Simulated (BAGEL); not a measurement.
# C4H10 (isobutane): HF/STO-3G (density fitting with cc-pvqz-jkfit)

What is the vertical ionisation energy of C4H10 (isobutane) at HF/STO-3G (density fitting with cc-pvqz-jkfit)? 

The calculation is run with BAGEL 1.2.2.

**What is known from experiment.**

The formation enthalpy of gaseous isobutane from the elements is compiled as $-134.5$ kJ/mol at 298 K [1] and $-106.5$ kJ/mol at 0 K [2]. Another compiled figure for 298 K, $-131.59$ kJ/mol [3], is an older one, and $-134.5$ kJ/mol is preferred because it lies close to modern evaluations. The 0 K value is the more direct one to compare with a calculation, once zero-point energy is included: a static atomisation energy exceeds the 0 K one by roughly 3.5 eV. An old compiled combustion enthalpy, $-683.4$ kcal/mol with liquid water as product [13], is too small in magnitude by about 2 kcal/mol.

Compiled bond lengths are 1.535 Å for C–C and 1.113 Å for C–H, the latter an average over inequivalent bonds [8]. Vibrational averaging lengthens C–H by roughly 0.02 Å over its equilibrium value, so the C–C length is the safer comparison. The barrier to methyl rotation about C–C is 16.2 kJ/mol in an old compilation [12].

The dipole moment is given as 0.13 D [5] and 0.132 D [6], both compiled; a calculation should reproduce a small but non-zero moment.

The compiled first ionisation energy, 10.6 eV [9], is near the adiabatic threshold and below the vertical energy. A compiled proton affinity of 683 kJ/mol [11] belongs to an older scale and is several kJ/mol too high. The tertiary C–H bond energy of 92 kcal/mol [10] is also old, and low against the usual 96 kcal/mol.

For hydrogen abstraction by methyl radicals, giving methane and *tert*-butyl, molecular modulation spectroscopy gave an Arrhenius activation energy of $36.6 \pm 0.7$ kJ/mol between 478 and 560 K [7]. This is a temperature slope of the rate, not a saddle-point height.

The measured positron binding energy, from resonant annihilation in low-pressure gas, is $41 \pm 3$ meV [4]. It tests only calculations that treat the positron explicitly, with its correlation to the electrons.

Sources

[1] a printed reference work, on hydrocarbon photochemistry in outer planet atmospheres
[2] a printed reference work, on standard thermodynamic properties of substances
[3] a printed reference work, on heat capacity and heats of formation for combustion
[4] "Effect of chlorination on positron binding to hydrocarbons: experiment and theory" (2021, arXiv:2104.05338)
[5] a printed reference work, on calculated versus experimental dipole moments of hydrocarbons
[6] a printed reference work, on permittivity and dipole moments of gases
[7] a printed reference work, on Arrhenius parameters of methyl radical hydrogen abstraction
[8] a printed reference work, on fitting interatomic potentials for hydrocarbons
[9] a printed reference work, on ionization and energy loss in detector gases
[10] a printed reference work, on gas-phase hydrogen abstraction by radicals from silanes
[11] a printed reference work, on proton affinities in chemical ionization mass spectrometry
[12] a printed reference work, on rotational constants, vibrational frequencies and rotation barriers of molecules
[13] a printed reference work, on heats of combustion of organic compounds

The runs below aren't set against these values.

**1. The system as given**

The species is C4H10 (14 atoms), meant as a singlet with charge 0. SMILES: `CC(C)C`. The shape is that of a PBE0-D4/def2-TZVP optimisation.

Bond lengths: C1–C2 1.522 Å, C2–C3 1.522 Å, C2–C4 1.522 Å, C1–H5 1.093 Å, C1–H6 1.093 Å, C1–H7 1.095 Å, C2–H8 1.098 Å, C3–H9 1.095 Å, C3–H10 1.093 Å, C3–H11 1.093 Å, C4–H12 1.093 Å, C4–H13 1.095 Å, C4–H14 1.093 Å. Some angles: C1–C2–C3 111.0°, C1–C2–C4 111.0°, C3–C2–C4 111.0°, C1–C2–H8 107.9°, C3–C2–H8 107.9°, C4–C2–H8 107.9°, C2–C1–H5 111.4°, C2–C1–H6 111.4°, C2–C1–H7 110.6°, C2–C3–H9 110.6°.

**2. A single-point energy at HF/STO-3G (density fitting with cc-pvqz-jkfit)**

Contents of input.json:

```json
{ "bagel": [

{
  "title": "molecule",
  "basis": "sto-3g",
  "df_basis": "cc-pvqz-jkfit",
  "angstrom": true,
  "geometry": [
    { "atom": "C", "xyz": [      -0.528370,       1.080000,      -0.808920 ] },
    { "atom": "C", "xyz": [      -0.330970,      -0.011520,       0.232700 ] },
    { "atom": "C", "xyz": [       0.860230,       0.298630,       1.127250 ] },
    { "atom": "C", "xyz": [      -0.175300,      -1.373170,      -0.428410 ] },
    { "atom": "H", "xyz": [      -1.399880,       0.879150,      -1.437500 ] },
    { "atom": "H", "xyz": [      -0.669220,       2.057790,      -0.340860 ] },
    { "atom": "H", "xyz": [       0.345540,       1.148760,      -1.465090 ] },
    { "atom": "H", "xyz": [      -1.228540,      -0.042820,       0.863800 ] },
    { "atom": "H", "xyz": [       1.782960,       0.340450,       0.539160 ] },
    { "atom": "H", "xyz": [       0.991830,      -0.466790,       1.896530 ] },
    { "atom": "H", "xyz": [       0.742690,       1.262900,       1.628620 ] },
    { "atom": "H", "xyz": [      -0.061790,      -2.167040,       0.314470 ] },
    { "atom": "H", "xyz": [       0.711290,      -1.390300,      -1.070820 ] },
    { "atom": "H", "xyz": [      -1.040470,      -1.616040,      -1.050900 ] }
  ]
},

{
  "title": "hf"
},

{
  "title": "print",
  "file": "orbitals.molden",
  "orbitals": true
}

]}
```

Command:

```sh
BAGEL_NUM_THREADS=1 BAGEL input.json > input.out
```

The program printed:

```text
* using 1 threads per process

  ===============================================================
  ===============================================================

  *** Geometry ***

  { "atom" : "C", "xyz" : [     -0.998475,      2.040904,     -1.528637 ] },
  { "atom" : "C", "xyz" : [     -0.625443,     -0.021770,      0.439739 ] },
  { "atom" : "C", "xyz" : [      1.625599,      0.564329,      2.130194 ] },
  { "atom" : "C", "xyz" : [     -0.331269,     -2.594915,     -0.809578 ] },
  { "atom" : "H", "xyz" : [     -2.645390,      1.661353,     -2.716481 ] },
  { "atom" : "H", "xyz" : [     -1.264643,      3.888660,     -0.644132 ] },
  { "atom" : "H", "xyz" : [      0.652976,      2.170842,     -2.768619 ] },
  { "atom" : "H", "xyz" : [     -2.321604,     -0.080918,      1.632345 ] },
  { "atom" : "H", "xyz" : [      3.369306,      0.643357,      1.018865 ] },
  { "atom" : "H", "xyz" : [      1.874287,     -0.882105,      3.583922 ] },
  { "atom" : "H", "xyz" : [      1.403481,      2.386535,      3.077646 ] },
  { "atom" : "H", "xyz" : [     -0.116766,     -4.095112,      0.594262 ] },
  { "atom" : "H", "xyz" : [      1.344143,     -2.627286,     -2.023557 ] },
  { "atom" : "H", "xyz" : [     -1.966203,     -3.053873,     -1.985913 ] },

  Number of auxiliary basis functions:      934

  Since a DF basis is specified, we compute 2- and 3-index integrals:
    o Being stored without compression. Storage requirement is 0.007 GB

  Number of basis functions:       30
  Number of electrons      :       34

    * METHOD: MOLECULE                             1.54

  *** RHF ***

  === Nuclear Repulsion ===
   135.0658271469

      * DIIS with orbital gradients will be used.

  === RHF iteration (sto-3g) ===
      0       -155.43982063          0.00747895           0.06
      1       -155.46352869          0.00191730           0.07
      2       -155.46500754          0.00032189           0.07
      3       -155.46504326          0.00001466           0.07
      4       -155.46504334          0.00000339           0.07
      5       -155.46504334          0.00000024           0.07
      6       -155.46504334          0.00000004           0.07
      7       -155.46504334          0.00000000           0.07
    * SCF iteration converged.

    * Permanent dipole moment:
           (    0.010108,     0.000354,    -0.007107) a.u.

    * METHOD: HF                                   0.71

    * METHOD: PRINT                                0.01

  ===============================================================
```

Wall time 2.4 s (1 thread of Arm Neoverse N1, shared host); peak memory 0.084 GiB.

**3. The doublet cation**

Contents of input.json:

```json
{ "bagel" : [

{
  "title" : "molecule",
  "basis" : "sto-3g",
  "df_basis" : "cc-pvqz-jkfit",
  "angstrom" : true,
  "geometry" : [
    { "atom" : "C", "xyz" : [   -0.528370,    1.080000,   -0.808920 ] },
    { "atom" : "C", "xyz" : [   -0.330970,   -0.011520,    0.232700 ] },
    { "atom" : "C", "xyz" : [    0.860230,    0.298630,    1.127250 ] },
    { "atom" : "C", "xyz" : [   -0.175300,   -1.373170,   -0.428410 ] },
    { "atom" : "H", "xyz" : [   -1.399880,    0.879150,   -1.437500 ] },
    { "atom" : "H", "xyz" : [   -0.669220,    2.057790,   -0.340860 ] },
    { "atom" : "H", "xyz" : [    0.345540,    1.148760,   -1.465090 ] },
    { "atom" : "H", "xyz" : [   -1.228540,   -0.042820,    0.863800 ] },
    { "atom" : "H", "xyz" : [    1.782960,    0.340450,    0.539160 ] },
    { "atom" : "H", "xyz" : [    0.991830,   -0.466790,    1.896530 ] },
    { "atom" : "H", "xyz" : [    0.742690,    1.262900,    1.628620 ] },
    { "atom" : "H", "xyz" : [   -0.061790,   -2.167040,    0.314470 ] },
    { "atom" : "H", "xyz" : [    0.711290,   -1.390300,   -1.070820 ] },
    { "atom" : "H", "xyz" : [   -1.040470,   -1.616040,   -1.050900 ] }
  ]
},
{
  "title" : "uhf",
  "charge" : 1,
  "nopen" : 1
},
{
  "title" : "print",
  "file" : "orbitals.molden",
  "orbitals" : true
}

]}
```

Command:

```sh
BAGEL_NUM_THREADS=1 BAGEL input.json > input.out
```

The program printed:

```text
* using 1 threads per process

  ===============================================================
  ===============================================================

  *** Geometry ***

  { "atom" : "C", "xyz" : [     -0.998475,      2.040904,     -1.528637 ] },
  { "atom" : "C", "xyz" : [     -0.625443,     -0.021770,      0.439739 ] },
  { "atom" : "C", "xyz" : [      1.625599,      0.564329,      2.130194 ] },
  { "atom" : "C", "xyz" : [     -0.331269,     -2.594915,     -0.809578 ] },
  { "atom" : "H", "xyz" : [     -2.645390,      1.661353,     -2.716481 ] },
  { "atom" : "H", "xyz" : [     -1.264643,      3.888660,     -0.644132 ] },
  { "atom" : "H", "xyz" : [      0.652976,      2.170842,     -2.768619 ] },
  { "atom" : "H", "xyz" : [     -2.321604,     -0.080918,      1.632345 ] },
  { "atom" : "H", "xyz" : [      3.369306,      0.643357,      1.018865 ] },
  { "atom" : "H", "xyz" : [      1.874287,     -0.882105,      3.583922 ] },
  { "atom" : "H", "xyz" : [      1.403481,      2.386535,      3.077646 ] },
  { "atom" : "H", "xyz" : [     -0.116766,     -4.095112,      0.594262 ] },
  { "atom" : "H", "xyz" : [      1.344143,     -2.627286,     -2.023557 ] },
  { "atom" : "H", "xyz" : [     -1.966203,     -3.053873,     -1.985913 ] },

  Number of auxiliary basis functions:      934

  Since a DF basis is specified, we compute 2- and 3-index integrals:
    o Being stored without compression. Storage requirement is 0.007 GB

  Number of basis functions:       30
  Number of electrons      :       34

    * METHOD: MOLECULE                             1.53

  *** Open-shell HF ***

  === Nuclear Repulsion ===
   135.0658271469

      * DIIS with orbital gradients will be used.

  === UHF iteration (sto-3g) ===
      0       -155.00129749          0.02902731           0.13
      1       -155.07190610          0.00886361           0.13
      2       -155.07849789          0.00313374           0.13
      3       -155.07961474          0.00146793           0.13
      4       -155.08022941          0.00064979           0.13
      5       -155.08039519          0.00023382           0.13
      6       -155.08042136          0.00013503           0.13
      7       -155.08043047          0.00011459           0.13
      8       -155.08044515          0.00009033           0.13
      9       -155.08045869          0.00006870           0.13
     10       -155.08046835          0.00005142           0.13
     11       -155.08047494          0.00002862           0.13
     12       -155.08047681          0.00001468           0.13
     13       -155.08047700          0.00001300           0.14
     14       -155.08047710          0.00001250           0.13
     15       -155.08047722          0.00001240           0.13
[... 48 lines of this table left out ...]
     64       -155.08046033          0.00000001           0.13
     65       -155.08046033          0.00000001           0.14
     66       -155.08046033          0.00000001           0.13
     67       -155.08046033          0.00000001           0.13
     68       -155.08046033          0.00000001           0.14
     69       -155.08046033          0.00000001           0.14
     70       -155.08046033          0.00000001           0.14
     71       -155.08046033          0.00000001           0.14
    * SCF iteration converged.

    * S^2 (UHF) is 0.7608

    * Permanent dipole moment:
           (   -0.043088,     0.300286,    -0.297362) a.u.

    * METHOD: UHF                                  9.85

    * METHOD: PRINT                                0.00

  ===============================================================
```

It took 12 s on 1 thread of Arm Neoverse N1, shared host; peak memory 0.084 GiB.

**4. Summary of results**

Level: HF/STO-3G (density fitting with cc-pvqz-jkfit).

```
                                          quantity          value
                       singlet C4H10: total energy  -155.46504 Eh
                      singlet C4H10: dipole moment         0.03 D
                        singlet C4H10: HOMO energy      -11.47 eV
                        singlet C4H10: LUMO energy       16.22 eV
                      singlet C4H10: HOMO–LUMO gap       27.70 eV
                      doublet cation: total energy  -155.08046 Eh
                              doublet cation: ⟨S²⟩          0.761
vertical ionisation energy (to the doublet cation)      10.465 eV
```

**Reading.** The vertical ionisation energy comes to 10.47 eV (241 kcal/mol). The negative HOMO energy of the first species, 11.47 eV, lies 1.01 eV above that difference. In a minimal basis such a difference can be off by several eV, whatever the method.
